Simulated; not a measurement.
# MnF2 (P4_2/mnm): electronic structure

Aim: bands, density of states, charges and moments of MnF2 (P4_2/mnm) at its relaxed cell.

Method: DFT r²SCAN, scalar-relativistic, plane waves, PAW.

## Step 1: The starting structure

The structure is tetragonal, space group P4_2/mnm (No. 136). Conventional cell: a = 4.868 Å, b = 4.868 Å, c = 3.293 Å, α = 90.00°, β = 90.00°, γ = 90.00°. Mn (site symmetry mmm) has 6 F at 2.09 to 2.13 Å as nearest neighbours. F (site symmetry m2m) is surrounded by 3 Mn at 2.09 to 2.13 Å.

As a file:

```cif
data_structure
_symmetry_space_group_name_H-M 'P4_2/mnm'
_symmetry_Int_Tables_number 136
_cell_length_a 4.8683
_cell_length_b 4.8683
_cell_length_c 3.2930
_cell_angle_alpha 90.000
_cell_angle_beta 90.000
_cell_angle_gamma 90.000
_cell_volume 78.05
loop_
_atom_site_label
_atom_site_type_symbol
_atom_site_symmetry_multiplicity
_atom_site_Wyckoff_symbol
_atom_site_fract_x
_atom_site_fract_y
_atom_site_fract_z
_atom_site_occupancy
Mn1 Mn 2 a 0.00000 0.00000 0.00000 1
F1 F 4 f 0.30380 0.30380 0.00000 1
```

The moments start at Mn 4.64, -4.64 μB.

## Step 2: The electronic structure

File input.yaml:

```yaml
crystal:
  lattice:
    - [4.8683452098, -1.516e-07, 0.0]
    - [-1.516e-07, 4.8683452098, 0.0]
    - [0.0, 0.0, 3.2929937781]
  atoms:
    - { symbol: Mn, position: [0.0, 0.0, 0.0], spin: 4.64 }
    - { symbol: Mn, position: [0.5, 0.5, 0.5], spin: -4.64 }
    - { symbol: F, position: [0.3037955892, 0.3037955892, 0.0] }
    - { symbol: F, position: [0.1962044116, 0.8037955884, 0.5] }
    - { symbol: F, position: [0.6962044108, 0.6962044108, 0.0] }
    - { symbol: F, position: [0.8037955884, 0.1962044116, 0.5] }
basis:
  ecutwfc: 500
  ecutrho_ratio: 4
kpoints:
  mp_grid: { grid: [6, 6, 8] }
  band_path:
    path:
      - [[0.0, 0.0, 0.0], [0.0, 0.5, 0.0], [0.5, 0.49999997, 0.0], [0.0, 0.0, 0.0], [0.0, 0.0, 0.5], [0.0, 0.5, 0.5], [0.5, 0.49999997, 0.5], [0.0, 0.0, 0.5]]
      - [[0.0, 0.5, 0.0], [0.0, 0.5, 0.5]]
      - [[0.5, 0.49999997, 0.0], [0.5, 0.49999997, 0.5]]
    npoints: 14
hamiltonian:
  xc: r2scan
scf:
  occupations: { method: gaussian, width: 0.05 }
  n_extra_bands: 25
output:
  forces: true
  stress: true
  eigenvalues: true
  populations: true
  dos: { projected: true, de: 0.02, nscf_kmesh: { grid: [9, 9, 12] } }
  bader: true
magnetization:
  spin_polarized: true
checkpoint:
  read: start.run
  write: ck
  compress: false
  write_wavefunctions: false
  write_every: 100000
```

It reads its starting density from start.run, saved by an earlier run on this cell.

On the command line:

```bash
dft run input.yaml --threads 4 --pin off --max-ram 10240MiB --backend cpu --events-out ev --progress --plain --runs-dir out
```

Q: Predict the outcome of this session. Wanted: pressure; gap; spin moments in spheres; Bader charges.

The runs gave:

```
               quantity                          value
               pressure                      -0.02 GPa
                    gap  3.00 eV on the path, indirect
spin moments in spheres              Mn 4.22, -4.22 μB
          Bader charges            Mn +1.64; F -0.82 e
```

Only this one magnetic order is considered here. The valence top lies at X and the conduction bottom at Γ, 3.00 eV higher: an indirect gap; the top 0.3 eV of the valence band is led by Mn 3d (78 % of the projected weight), the lowest 1 eV of the conduction band by Mn 4s (46 % of the projected weight, then Mn 3d with 41 %). By Bader's charges (1.6 e at most) the bonding is largely ionic. The Bader partition leaves Mn most positive, at +1.64 e. Measured lattice constant a of MnF2: 4.874 Å (quoted in “SENJU: a new time-of-flight single-crystal neutron diffractometer at J-PARC”, 2016, pmc:4762571). This calculation gives 4.868 Å (-0.1 %). The calculation is for 0 K without zero-point motion. A measured lattice constant c of MnF2 is 3.3099 Å (a printed reference work, textbook); the calculated 3.293 Å misses it by -0.5 %.

These are semilocal Kohn-Sham gaps, which aren't the measured quantity. Such gaps usually fall short of the measured ones.

**Sources of the measured values.**

“SENJU: a new time-of-flight single-crystal neutron diffractometer at J-PARC”, 2016, pmc:4762571 quotes, for a bulk crystal of MnF2: lattice constant a 4.874 Å.

From a printed reference work, textbook, for a bulk crystal of MnF2: lattice constant c 3.3099 Å.

The run behind this (6 atoms in its input, 2 SCF iterations) took 62 s (wall time) on 4 threads of Arm Neoverse V1, with a peak memory of 1.1 GiB. The host was shared, and the program was a development build.
